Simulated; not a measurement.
# PbSe: spectra, masses and deformation potentials

Aim: levels on a fine mesh, and what follows from them: optical spectra of independent particles, band edges or the Fermi surface. Runs: cell and atoms relaxed (PAW); reference run (PAW); unstrained (PAW); all lengths changed by -0.5 % (PAW); all lengths changed by +0.5 % (PAW); z strained by -0.5 %, x and y held (PAW); z strained by +0.5 %, x and y held (PAW); equal xy, yz and zx engineering shears of -0.5 % (PAW); equal xy, yz and zx engineering shears of +0.5 % (PAW); atom 1 moved by (0.010, 0.010, 0.010) Å (PAW); atom 1 moved by (-0.010, -0.010, -0.010) Å (PAW).

Method: DFT r²SCAN, frozen-core PAW, scalar-relativistic unless said.

**Measured values to compare with.**

From a printed reference work, monograph, for a bulk crystal of PbSe at 300 K: band gap 0.28 eV (direct).

How close the calculation comes is told below.

### Step 1. Starting point

It takes space group Fm-3m (No. 225, cubic). Conventional cell: a = 6.121 Å, b = 6.121 Å, c = 6.121 Å, α = 90.00°, β = 90.00°, γ = 90.00°. Pb (site symmetry m-3m) is surrounded by 6 Se at 3.06 Å. Around Se (site symmetry m-3m) lie 6 Pb at 3.06 Å.

As a file:

```
Pb Se
1.0
     0.00000    3.06065    3.06065
     3.06065    0.00000    3.06065
     3.06065    3.06065    0.00000
Pb Se
1 1
Cartesian
  0.0000 0.0000 0.0000
  3.0606 3.0606 3.0606
```

Cartesian axes are those of the input's lattice vectors. The structure goes back to a database entry.

### Step 2. Cell and atoms relaxed, PAW

input.yaml

```yaml
crystal:
  lattice:
    - [0.0, 3.06065, 3.06065]
    - [3.06065, 0.0, 3.06065]
    - [3.06065, 3.06065, 0.0]
  atoms:
    - { symbol: Pb, position: [0.0, 0.0, 0.0] }
    - { symbol: Se, position: [0.5, 0.5, 0.5] }
kpoints:
  mp_grid: { grid: [10, 10, 10] }
scf:
  occupations: { method: fermi_dirac, width: 0.1 }
hamiltonian:
  xc: r2scan
  pseudopotentials: { kind: paw }
relax:
  f_tol: 0.002
  max_steps: 80
  cell: {}
output:
  forces: true
  stress: true
```

Command:

```
> dft run input.yaml --threads 1 --pin off --max-ram 3072MiB --backend cpu --events-out ev --progress --plain --runs-dir out
```

The log of the run:

```text
Engine: dft
Pseudopotentials: kind: paw
Pseudopotential: Pb, paw, valence charge 14, recommended cutoff 500 eV (meta_gga), Pb.paw
Pseudopotential: Se, paw, valence charge 16, recommended cutoff 500 eV (meta_gga), Se.paw
Functional definition: r2SCAN
  parameter k0 = 0.174
  parameter k1 = 0.065
  parameter a1 = 4.9479
  exchange = r2scan_x(k0 = k0, k1 = k1, a1 = a1)
  correlation = r2scan_c
Crystal: 2 atoms, lattice volume = 57.342 Å³
Basis set: ecut = 500 eV, 1459 PW (Γ), exchange–correlation on 128×128×128 points (64 copies of the dense FFT grid, shifted against one another)
Bands: 19, of which v1, the nominal top of the filled ones, is band 15 counted from 1 (14 counted from 0)
Symmetry: 48 space group operations
Space group: Fm-3m (ITA 225), of the structure as read, at distance tolerance 3.9e-5 Å
k-points: 47 of 1000
Non-local potential: Pb, projectors of the file, l = 0: 2, l = 1: 2, l = 2: 2, l = 3: 2
Non-local potential: Se, projectors of the file, l = 0: 2, l = 1: 2, l = 2: 3, l = 3: 1
PAW form: soft (Blöchl's): semilocal exchange-correlation on the pseudo side does not see the compensation charge
PAW frozen core: Pb, regenerated for the run's functional (the file was generated under x = pbe(κ = 0.804, μ = 0.2195149727645171), c = pbe(β = 0.06672455060314922))
PAW frozen core: Se, regenerated for the run's functional (the file was generated under x = pbe(κ = 0.804, μ = 0.2195149727645171), c = pbe(β = 0.06672455060314922))
PAW one-centre angular grid: Pb, 590 points (default); XC on 160 Gauss nodes
PAW one-centre angular grid: Se, 590 points (default); XC on 160 Gauss nodes
Initial density: superposition of atomic densities (neutral atoms: chi_scale 0, normalization atom), corrected by the library's trained network
Initial wavefunctions: pseudopotential atomic-orbital guess
Functional: x = r2scan, c = r2scan; τ floored in thin density (d = 2e-4 eV/Å³)
SCF iter   1: F=—  HF=-17400.325839 eV  |F-HF|=—  |Δ(HF+E_count)|=         —  Δρ=6.23e-3  dr2=2.52e-2  dr2_τ=3.68e-3  ethr=1.77e-3  ⟨swp⟩=5.8  Hψ=4388  notcnv=0
preconditioner: auto → none  [insulator: Δε(μ)=0.594 eV  Ē_g=16.135 eV  σ=0.100 eV  W_gap=0.90  n_scr=14 (ndim 8)  ℏωp=21.9 eV  f_vac=0.021  D(μ)=0.01/eV (n_scr^D=0)  ε∞_Penn≈2.8]
SCF iter   2: F=—  HF=-17400.325278 eV  |F-HF|=—  |Δ(HF+E_count)|=   5.61e-4  Δρ=1.71e-3  dr2=1.11e-3  dr2_τ=2.85e-4  ethr=8.40e-5  ⟨swp⟩=2.0  Hψ=1926  notcnv=0
SCF iter   3: F=—  HF=-17400.325438 eV  |F-HF|=—  |Δ(HF+E_count)|=   1.60e-4  Δρ=6.88e-4  dr2=2.87e-4  dr2_τ=9.62e-6  ethr=3.71e-6  ⟨swp⟩=2.0  Hψ=1592  notcnv=0
SCF iter   4: F=—  HF=-17400.325467 eV  |F-HF|=—  |Δ(HF+E_count)|=   2.87e-5  Δρ=2.62e-4  dr2=2.56e-5  dr2_τ=1.84e-6  ethr=9.55e-7  ⟨swp⟩=2.0  Hψ=1112  notcnv=0
SCF iter   5: F=—  HF=-17400.325474 eV  |F-HF|=—  |Δ(HF+E_count)|=   6.89e-6  Δρ=4.77e-5  dr2=6.37e-7  dr2_τ=1.95e-8  ethr=8.55e-8  ⟨swp⟩=3.0  Hψ=1404  notcnv=0
SCF iter   6: F=-17400.325474 eV  HF=-17400.325474 eV  |F-HF|=3.41e-8  |Δ(HF+E_count)|=   2.51e-7  Δρ=1.51e-5  dr2=6.01e-8  dr2_τ=2.28e-9  ethr=3.33e-10  ⟨swp⟩=4.6  Hψ=3223  notcnv=0
SCF 1 converged in 6 iterations: F = -17400.325474 eV  dr2 = 6.01e-8
relax step   1: F+E_penalty+E_count = -17400.32547389 eV  Δ(F+E_penalty+E_count) = +0.000e0 eV  max|allowed force component| = 1.249e-29 eV/Å  Δτ_max = 0.0000 Å  P = +1.508 GPa  Ω = 57.342 Å³  (6 SCF iters, dr2 threshold 1.00e-7 eV, accepted)
Crystal: 2 atoms, lattice volume = 59.825 Å³
Basis set: ecut = 500 eV, 1471 PW (Γ), exchange–correlation on 128×128×128 points (64 copies of the dense FFT grid, shifted against one another)
Initial density: handed on by an earlier stage of this run
Initial wavefunctions: those handed on with the density
iter 1 solved again at ethr=1.09e-5 eV; its pass at ethr=3.10e-3 eV (dr2=3.28e-3 eV) is discarded
SCF iter   1: F=—  HF=-17400.295060 eV  |F-HF|=—  |Δ(HF+E_count)|=         —  Δρ=1.56e-3  dr2=3.12e-3  dr2_τ=1.14e-2  ethr=1.09e-5  ⟨swp⟩=1.8  Hψ=5301  notcnv=0
preconditioner: auto → none  [insulator: Δε(μ)=0.747 eV  Ē_g=15.911 eV  σ=0.100 eV  W_gap=0.95  n_scr=14 (ndim 8)  ℏωp=21.5 eV  f_vac=0.035  D(μ)=0.00/eV (n_scr^D=0)  ε∞_Penn≈2.8]
SCF iter   2: F=—  HF=-17400.331211 eV  |F-HF|=—  |Δ(HF+E_count)|=   3.62e-2  Δρ=1.27e-3  dr2=1.95e-3  dr2_τ=1.02e-4  ethr=1.04e-5  ⟨swp⟩=2.0  Hψ=1552  notcnv=0
SCF iter   3: F=—  HF=-17400.330707 eV  |F-HF|=—  |Δ(HF+E_count)|=   5.04e-4  Δρ=4.87e-4  dr2=2.39e-4  dr2_τ=3.12e-6  ethr=6.49e-6  ⟨swp⟩=2.0  Hψ=1011  notcnv=0
SCF iter   4: F=—  HF=-17400.330694 eV  |F-HF|=—  |Δ(HF+E_count)|=   1.26e-5  Δρ=1.83e-4  dr2=2.96e-5  dr2_τ=7.64e-7  ethr=7.96e-7  ⟨swp⟩=2.0  Hψ=1128  notcnv=0
SCF iter   5: F=—  HF=-17400.330688 eV  |F-HF|=—  |Δ(HF+E_count)|=   6.18e-6  Δρ=1.13e-4  dr2=1.40e-5  dr2_τ=2.46e-7  ethr=9.85e-8  ⟨swp⟩=2.0  Hψ=1128  notcnv=0
SCF iter   6: F=—  HF=-17400.330685 eV  |F-HF|=—  |Δ(HF+E_count)|=   2.99e-6  Δρ=2.74e-5  dr2=8.58e-7  dr2_τ=1.36e-8  ethr=4.66e-8  ⟨swp⟩=2.0  Hψ=1000  notcnv=0
SCF iter   7: F=—  HF=-17400.330685 eV  |F-HF|=—  |Δ(HF+E_count)|=   8.29e-8  Δρ=1.45e-5  dr2=2.27e-7  dr2_τ=4.30e-9  ethr=6.67e-10  ⟨swp⟩=4.3  Hψ=2738  notcnv=0
SCF iter   8: F=-17400.330685 eV  HF=-17400.330685 eV  |F-HF|=2.98e-10  |Δ(HF+E_count)|=   2.58e-8  Δρ=6.86e-7  dr2=3.89e-10  dr2_τ=1.84e-11  ethr=6.67e-10  ⟨swp⟩=4.2  Hψ=2499  notcnv=0
SCF 2 converged in 8 iterations: F = -17400.330685 eV  dr2 = 3.89e-10
relax step   2: F+E_penalty+E_count = -17400.33068497 eV  Δ(F+E_penalty+E_count) = -5.211e-3 eV  max|allowed force component| = 5.759e-29 eV/Å  Δτ_max = 0.0000 Å  P = -0.739 GPa  Ω = 59.825 Å³  energy of the carried Pulay correction = -8.996e-5 eV  (8 SCF iters, dr2 threshold 2.00e-7 eV, accepted)
Crystal: 2 atoms, lattice volume = 58.985 Å³
iter 1 solved again at ethr=1.24e-6 eV; its pass at ethr=3.10e-3 eV (dr2=3.73e-4 eV) is discarded
SCF iter   1: F=—  HF=-17400.328733 eV  |F-HF|=—  |Δ(HF+E_count)|=         —  Δρ=4.91e-4  dr2=3.15e-4  dr2_τ=1.23e-3  ethr=1.24e-6  ⟨swp⟩=2.4  Hψ=5422  notcnv=0
preconditioner: auto → none  [insulator: Δε(μ)=0.652 eV  Ē_g=15.994 eV  σ=0.100 eV  W_gap=0.93  n_scr=14 (ndim 8)  ℏωp=21.6 eV  f_vac=0.027  D(μ)=0.01/eV (n_scr^D=0)  ε∞_Penn≈2.8]
SCF iter   2: F=—  HF=-17400.332817 eV  |F-HF|=—  |Δ(HF+E_count)|=   4.08e-3  Δρ=4.03e-4  dr2=1.90e-4  dr2_τ=1.02e-5  ethr=1.05e-6  ⟨swp⟩=2.0  Hψ=1367  notcnv=0
SCF iter   3: F=—  HF=-17400.332767 eV  |F-HF|=—  |Δ(HF+E_count)|=   4.95e-5  Δρ=1.59e-4  dr2=2.42e-5  dr2_τ=3.45e-7  ethr=6.34e-7  ⟨swp⟩=2.0  Hψ=1014  notcnv=0
SCF iter   4: F=—  HF=-17400.332767 eV  |F-HF|=—  |Δ(HF+E_count)|=   1.05e-7  Δρ=5.43e-5  dr2=2.73e-6  dr2_τ=7.45e-8  ethr=8.08e-8  ⟨swp⟩=2.0  Hψ=1128  notcnv=0
SCF iter   5: F=—  HF=-17400.332767 eV  |F-HF|=—  |Δ(HF+E_count)|=   5.28e-7  Δρ=3.28e-5  dr2=1.22e-6  dr2_τ=2.24e-8  ethr=9.10e-9  ⟨swp⟩=2.0  Hψ=1128  notcnv=0
SCF iter   6: F=-17400.332766 eV  HF=-17400.332766 eV  |F-HF|=3.78e-8  |Δ(HF+E_count)|=   2.46e-7  Δρ=8.26e-6  dr2=7.49e-8  dr2_τ=1.19e-9  ethr=6.67e-10  ⟨swp⟩=3.1  Hψ=3067  notcnv=0
SCF 3 converged in 6 iterations: F = -17400.332766 eV  dr2 = 7.49e-8
relax step   3: F+E_penalty+E_count = -17400.33276644 eV  Δ(F+E_penalty+E_count) = -2.081e-3 eV  max|allowed force component| = 2.991e-30 eV/Å  Δτ_max = 0.0000 Å  P = -0.036 GPa  Ω = 58.985 Å³  energy of the carried Pulay correction = -5.996e-5 eV  (6 SCF iters, dr2 threshold 2.00e-7 eV, accepted)
Initial wavefunctions: pseudopotential atomic-orbital guess (no wavefunctions were taken with the density)
iter 1 solved again at ethr=6.24e-8 eV; its pass at ethr=3.10e-3 eV (dr2=1.87e-5 eV) is discarded
SCF iter   1: F=—  HF=-17400.332787 eV  |F-HF|=—  |Δ(HF+E_count)|=         —  Δρ=9.90e-5  dr2=2.00e-7  dr2_τ=9.26e-8  ethr=6.24e-8  ⟨swp⟩=3.1  Hψ=6799  notcnv=0
preconditioner: auto → none  [insulator: Δε(μ)=0.667 eV  Ē_g=15.985 eV  σ=0.100 eV  W_gap=0.93  n_scr=14 (ndim 8)  ℏωp=21.6 eV  f_vac=0.029  D(μ)=0.01/eV (n_scr^D=0)  ε∞_Penn≈2.8]
SCF iter   2: F=—  HF=-17400.332824 eV  |F-HF|=—  |Δ(HF+E_count)|=   3.64e-5  Δρ=4.95e-5  dr2=3.66e-8  dr2_τ=4.29e-7  ethr=6.66e-10  ⟨swp⟩=2.2  Hψ=1301  notcnv=0
SCF iter   3: F=—  HF=-17400.332832 eV  |F-HF|=—  |Δ(HF+E_count)|=   8.16e-6  Δρ=2.24e-5  dr2=8.25e-9  dr2_τ=8.78e-8  ethr=1.22e-10  ⟨swp⟩=2.8  Hψ=1542  notcnv=0
SCF iter   4: F=—  HF=-17400.332834 eV  |F-HF|=—  |Δ(HF+E_count)|=   2.21e-6  Δρ=1.02e-6  dr2=9.68e-11  dr2_τ=1.36e-10  ethr=2.75e-11  ⟨swp⟩=2.0  Hψ=1367  notcnv=0
SCF iter   5: F=-17400.332834 eV  HF=-17400.332834 eV  |F-HF|=3.27e-11  |Δ(HF+E_count)|=   4.01e-9  Δρ=1.65e-7  dr2=6.32e-12  dr2_τ=8.22e-13  ethr=1.00e-12  ⟨swp⟩=6.0  Hψ=3899  notcnv=0
SCF 4 converged in 5 iterations: F = -17400.332834 eV  dr2 = 6.32e-12
relax step   4: F+E_penalty+E_count = -17400.33283411 eV  Δ(F+E_penalty+E_count) = -6.767e-5 eV  max|allowed force component| = 7.889e-31 eV/Å  Δτ_max = 0.0000 Å  P = -0.034 GPa  Ω = 58.985 Å³  stress off target by 3.36e-2 GPa  SCF on the basis re-selected at this cell (its energy is not comparable with the rows above)  (5 SCF iters)
basis re-selected at this cell: Δ(F+E_penalty+E_count) = -6.767e-5 eV, ΔP = +0.002 GPa vs the last step (what re-selecting the basis moved, of the pressure what is left beyond the Pulay correction that the steps carried, after the strain that the cell walked since its last selection, with what the two solves' SCF thresholds leave and, on support functions, any second-order correction that the steps lacked; it is no measure of the basis error at this ecutwfc). This SCF's stress stands 3.36e-2 GPa from its target on what of the cell is left free (relax.cell.stress_tol is 5.00e-2 GPa) and its largest allowed force component is 7.89e-31 eV/Å (relax.f_tol is 2.00e-3 eV/Å): within both
SCF converged after 5 iterations
Free energy (F): -17400.332834 eV
Harris-Foulkes:  -17400.332834 eV  (|F-HF|=3.27e-11)
Internal energy: -17400.332482 eV  (E = F + TS)
E sigma→0 (E₀):  -17400.332658 eV
Entropy (-TS):   -0.000352 eV (-0.176 meV/atom)
Fermi energy:    8.749693 eV
--- Per-component energies (eV) ---
  E_band       = -457.219884
  E_kinetic    = 405.138071
  E_local      = -3576.291971  (includes V_loc(G=0)·N_el)
  E_nonlocal   = -244.733128
  E_hartree    = 1663.193490
  E_xc         = -307.242222
  E_vxc        = -251.369372  (∫ρ·V_xc dr)
  E_paw        = -12356.117463  (= ΣΔE_a)
  E_vpaw       = -132.016939  (= ΣTr[D̂ρ^β])
  E_aug_tail   = -0.000181  (compensation charges beyond the density's cutoff)
  E_vtau       = 15.666609  (kinetic-family band-sum trace: ∫τ·v_τ [+ j·A + Jᵃ·Aᵃ] dr)
  E_ewald      = -2983.479810
  E_core_change = -0.799268  (= ΣΔE_core)
  E_smearing   = -0.000352  (= −TS)
  E_closure    = 0.000000  (closes the sum)
  Σ components = -17400.332834   (vs F -17400.332834, Δ=0.00e0)
--- Forces (eV/Å), atoms counted from 1 ---
  atom   1  Pb     0.00000000     0.00000000     0.00000000
  atom   2  Se     0.00000000     0.00000000    -0.00000000
  max |Σ_I F_I| component: 2.63e-30 eV/Å
--- Stress (GPa, compression-positive) ---
       -0.033641      -0.000000      -0.000000
       -0.000000      -0.033641      -0.000000
       -0.000000      -0.000000      -0.033641
  P = ⅓ Tr σ = -0.0336 GPa (-0.336 kbar)
--- Relaxed structure (3 steps of the walk, 3 accepted, 1 SCFs on fresh bases) ---
  F+E_penalty+E_count = -17400.33283411 eV   max|allowed force component| = 7.889e-31 eV/Å   (the final SCF, on the basis selected at the relaxed cell)
  cell:  # Å, volume = 58.9848 Å³
    - [-2.547686016447795e-34, 3.0896075749314007, 3.0896075749314007]
    - [3.0896075749314007, 8.279979553455335e-35, 3.0896075749314007]
    - [3.0896075749314007, 3.0896075749314007, 2.1018409635694307e-34]
  atoms:
    - { symbol: Pb, position: [-4.260582119762157e-36, 3.2773708613397764e-36, 4.588319205886655e-36] }
    - { symbol: Se, position: [0.5, 0.5, 0.5] }
```

Run time: 28 s. Hardware: 1 thread of Arm Neoverse V1, shared host; peak memory 0.51 GiB.

Relaxation path:

```
step  energy from step 1 (eV/cell)  largest force component (eV/Å)  pressure (GPa)  volume (Å³)
   1                        0.0000                          0.0000            1.51        57.34
   2                       -0.0052                          0.0000           -0.74        59.82
   3                       -0.0073                          0.0000           -0.04        58.98
   4                       -0.0074                          0.0000           -0.03        58.98
```

Step 1 is the start. Step 4 repeats the geometry before on a plane-wave basis chosen anew for that cell, so the energy can jump there without any move; the table keeps such jumps.

| input's cell | before | after | change |
| --- | --- | --- | --- |
| a (Å) | 4.328 | 4.369 | +0.9 % |
| b (Å) | 4.328 | 4.369 | +0.9 % |
| c (Å) | 4.328 | 4.369 | +0.9 % |
| volume (Å³/atom) | 28.67 | 29.49 | +2.9 % |

[end of part 1 of 3]
